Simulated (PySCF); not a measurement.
# B2PLYP/cc-pVTZ run of LiCl (SMILES [Li][Cl])

Aim: the energy change on altering one bond length of LiCl at B2PLYP/cc-pVTZ, from 2 runs. 

The results are computed with PySCF 2.14.0.

2 further runs of the same task are left out: 2 set aside as unsound or not needed.

**Experimental background.**

The values below are compiled in reference works and serve as a general check on a calculation, not as a fine test. They refer to the isolated molecule, not to the rock-salt crystal or to the dimer that is also present in the vapour.

The structure of the X ¹Σ⁺ ground state is known from molecular spectroscopy, with an equilibrium bond length r_e of 2.021 Å and a rotational constant B_e of 0.7065 cm⁻¹ [1]. A second compilation gives the equilibrium distance as 2.02 Å [6]. The rotational constant depends on the isotopic masses, and together with r_e it fits ⁷Li³⁵Cl.

The harmonic wavenumber ω_e of the same state is 643.3 cm⁻¹ [1]. A gas-phase Li–Cl stretch compiled from vibrational spectroscopy is put at 643 cm⁻¹ [8], which is the same number after rounding.

The electric dipole moment is listed as 7.09 D [6], 7.13 D [7] and 23.80 × 10⁻³⁰ C m [2], the last being equivalent to about 7.1 D. The two values in debye differ by 0.04 D.

For the bond energy, the compiled values are 469 kJ/mol, described as D_e for dissociation to neutral atoms [2], 464 kJ/mol [3] and 112 kcal/mol [4]. The two values in kJ/mol differ by 5 kJ/mol, and the third, once converted, lies close to the higher of them.

The first ionisation energy of the monomer is 9.57 eV [5].

One value is doubtful as labelled: a stretch of 641 cm⁻¹, described as the fundamental [2]. Anharmonicity places the fundamental of LiCl roughly 9 cm⁻¹ below ω_e, whereas this value is only about 2 cm⁻¹ below, so it is probably a harmonic constant.

Sources

[1] a printed reference work, on spectroscopic constants of diatomic molecules
[2] a printed reference work, on ionic bonding in gas-phase alkali halide molecules
[3] a printed reference work, on melting points, boiling points and bond dissociation energies
[4] a printed reference work, on polar covalence and bond energies of gaseous halides
[5] a printed reference work, on gas-phase ionization energies and ion thermochemistry of chlorine compounds
[6] a printed reference work, on thermodynamic properties and molecular dipole moments tables
[7] a printed reference work, on bond lengths and dipole moments of small molecules
[8] a printed reference work, on vibrational frequencies versus valence and coordination number

This is context; the session makes no direct comparison.

### Step 1. The structure to begin with

LiCl: 2 atoms, total charge 0, spin state singlet. SMILES: `[Li][Cl]`. The shape is that of a PBE0-D4/def2-TZVP optimisation.

Bond lengths: Li1–Cl2 2.014 Å.

### Step 2. A single-point energy at B2PLYP/cc-pVTZ

job.py reads:

```python
# [Li][Cl]
from pyscf import gto, dft, mp

mol = gto.M(
    atom=[
    ('Li', (0.857060, -0.306110, 0.430800)),
    ('Cl', (-0.857060, 0.306110, -0.430800)),
],
    basis='cc-pvtz',
    verbose=4,
    charge=0,
    max_memory=1860,
)

mf = dft.RKS(mol, xc='0.53*HF + 0.47*B88, 0.73*LYP')
mf.conv_tol = 1e-10
mf.grids.level = 5
mf.kernel()
if not mf.converged:
    mf = mf.newton().run(mf.mo_coeff, mf.mo_occ)

pt = mp.MP2(mf, frozen=5).run()
e_final = mf.e_tot + 0.27 * pt.e_corr
print('PT2 part  %.8f' % (0.27 * pt.e_corr))
print('E = %.10f Eh' % e_final)
```

On the command line:

```
$ OMP_NUM_THREADS=1 python job.py
```

Log:

```text
PySCF version 2.14.0

[INPUT] num. atoms = 2
[INPUT] num. electrons = 20
[INPUT] charge = 0
[INPUT] spin (= nelec alpha-beta = 2S) = 0
[INPUT] symmetry False subgroup None
[INPUT] Mole.unit = angstrom
[INPUT] Symbol           X                Y                Z      unit          X                Y                Z       unit  Magmom
[INPUT]  1 Li     0.857060000000  -0.306110000000   0.430800000000 AA    1.619608672320  -0.578464063991   0.814094014463 Bohr   0.0
[INPUT]  2 Cl    -0.857060000000   0.306110000000  -0.430800000000 AA   -1.619608672320   0.578464063991  -0.814094014463 Bohr   0.0

nuclear repulsion = 13.4015732734626
number of shells = 18
number of NR pGTOs = 102
number of NR cGTOs = 64
basis = cc-pvtz
ecp = {}

******** <class 'pyscf.dft.rks.RKS'> ********
method = RKS
initial guess = minao
damping factor = 0
level_shift factor = 0
DIIS = <class 'pyscf.scf.diis.CDIIS'>
diis_start_cycle = 1
diis_space = 8
diis_damp = 0
SCF conv_tol = 1e-10
SCF conv_tol_grad = None
SCF max_cycles = 50
direct_scf = True
direct_scf_tol = 1e-13
XC library pyscf.dft.libxc version 7.0.0
    S. Lehtola, C. Steigemann, M. J.T. Oliveira, and M. A.L. Marques.,  SoftwareX 7, 1–5 (2018)
XC functionals = 0.53*HF + 0.47*B88, 0.73*LYP
    A. D. Becke.,  Phys. Rev. A 38, 3098 (1988)
    C. Lee, W. Yang, and R. G. Parr.,  Phys. Rev. B 37, 785 (1988)
    B. Miehlich, A. Savin, H. Stoll, and H. Preuss.,  Chem. Phys. Lett. 157, 200 (1989)
radial grids:
    Treutler-Ahlrichs [JCP 102, 346 (1995); DOI:10.1063/1.469408] (M4) radial grids

becke partition: Becke, JCP 88, 2547 (1988); DOI:10.1063/1.454033
pruning grids: <function nwchem_prune>
grids dens level: 5
symmetrized grids: False
atomic radii adjust function: <function treutler_atomic_radii_adjust>
small_rho_cutoff = 0
Set gradient conv threshold to 1e-05
Initial guess from minao.
tot grids = 84624
init E= -467.455417870774
  HOMO = -0.423940963103549  LUMO = -0.0701676120165384  gap/eV = 9.62666
cycle= 1 E= -467.574697878547  delta_E= -0.119  |g|= 0.311  |ddm|= 0.853
  HOMO = -0.229506327504748  LUMO = -0.0415903037467507  gap/eV = 5.11346
cycle= 2 E= -467.590670401125  delta_E= -0.016  |g|= 0.272  |ddm|= 0.514
  HOMO = -0.299802752347167  LUMO = -0.0374938659166499  gap/eV = 7.13779
cycle= 3 E= -467.608546794006  delta_E= -0.0179  |g|= 0.0115  |ddm|= 0.183
  HOMO = -0.305040710846701  LUMO = -0.0367179532495401  gap/eV = 7.30143
cycle= 4 E= -467.608585907146  delta_E= -3.91e-05  |g|= 0.00311  |ddm|= 0.0128
  HOMO = -0.305253628035391  LUMO = -0.0362044774379857  gap/eV = 7.32120
cycle= 5 E= -467.608589444433  delta_E= -3.54e-06  |g|= 0.000836  |ddm|= 0.00345
  HOMO = -0.305239781836151  LUMO = -0.0361935213586353  gap/eV = 7.32112
cycle= 6 E= -467.608589825941  delta_E= -3.82e-07  |g|= 0.000109  |ddm|= 0.00107
  HOMO = -0.305220770546464  LUMO = -0.0361943171787571  gap/eV = 7.32058
cycle= 7 E= -467.608589847349  delta_E= -2.14e-08  |g|= 1.41e-05  |ddm|= 0.000405
  HOMO = -0.305218677817693  LUMO = -0.0361948150945386  gap/eV = 7.32051
cycle= 8 E= -467.608589847523  delta_E= -1.74e-10  |g|= 9.83e-07  |ddm|= 3.54e-05
  HOMO = -0.305218775713204  LUMO = -0.0361949534564934  gap/eV = 7.32051
cycle= 9 E= -467.608589847524  delta_E= -8.53e-13  |g|= 1.08e-07  |ddm|= 2.87e-06
  HOMO = -0.305218768333056  LUMO = -0.0361949440179083  gap/eV = 7.32051
Extra cycle  E= -467.608589847525  delta_E= -9.09e-13  |g|= 4.03e-08  |ddm|= 2.64e-07
converged SCF energy = -467.608589847525

******** <class 'pyscf.mp.mp2.RMP2'> ********
nocc = 5, nmo = 59
frozen orbitals 5
E(RMP2) = -467.866291792991  E_corr = -0.25770194546611
E(SCS-RMP2) = -467.863916800407  E_corr = -0.255326952881847
E_corr(same-spin) = -0.0622100557817126
E_corr(oppo-spin) = -0.195491889684397
PT2 part  -0.06957953
E = -467.6781693728 Eh
```

Run time: 3.3 s. Hardware: 1 thread of Arm Neoverse V2, shared host; peak memory 0.3 GiB.

### Step 3. The distorted shape

run.py reads:

```python
from pyscf import gto, dft, mp

mol = gto.Mole()
mol.atom = '''
Li       2.228328      -0.795876       1.120066
Cl      -0.857060       0.306110      -0.430800
'''
mol.spin = 0
mol.verbose = 3
mol.basis = 'cc-pvtz'
mol.max_memory = 1860
mol.build()

ks = dft.RKS(mol)
ks.xc = '0.53*HF + 0.47*B88, 0.73*LYP'
ks.conv_tol = 1e-10
ks.grids.level = 5
ks.kernel()
if not ks.converged:
    ks = ks.newton().run(ks.mo_coeff, ks.mo_occ)

pt = mp.MP2(ks, frozen=5).run()
etot = ks.e_tot + 0.27 * pt.e_corr
print('PT2 part  %.8f' % (0.27 * pt.e_corr))
print(f'total energy: {etot:.8f} hartree')
```

On the command line:

```
$ OMP_NUM_THREADS=1 python run.py
```

Log:

```text
converged SCF energy = -467.518046027674
E(RMP2) = -467.776121422428  E_corr = -0.258075394753495
E(SCS-RMP2) = -467.774067296597  E_corr = -0.256021268923011
PT2 part  -0.06968036
total energy: -467.58772638 hartree
```

Run time: 3.6 s. Hardware: 1 thread of Arm Neoverse V2, shared host; peak memory 0.3 GiB.

### Step 4. Summary of results

At B2PLYP/cc-pVTZ, 5 core orbitals frozen:

```
                                                           quantity          value
                                          first shape: total energy  -467.67817 Eh
                              first shape: dipole moment (SCF part)         6.96 D
                     first shape: HOMO energy (SCF part's orbitals)       -8.31 eV
                     first shape: LUMO energy (SCF part's orbitals)       -0.98 eV
                   first shape: HOMO–LUMO gap (SCF part's orbitals)        7.32 eV
                                      distorted shape: total energy  -467.58773 Eh
                          distorted shape: dipole moment (SCF part)        14.43 D
                 distorted shape: HOMO energy (SCF part's orbitals)       -6.27 eV
                 distorted shape: LUMO energy (SCF part's orbitals)       -2.51 eV
               distorted shape: HOMO–LUMO gap (SCF part's orbitals)        3.77 eV
energy change with the Li1–Cl2 bond stretched from 2.014 to 3.625 Å       2.461 eV
```

**Reading.** With the Li1–Cl2 bond stretched from 2.014 to 3.625 Å the energy rises by 2.46 eV (57 kcal/mol). The first shape isn't relaxed at this level, so the change isn't measured from a minimum.
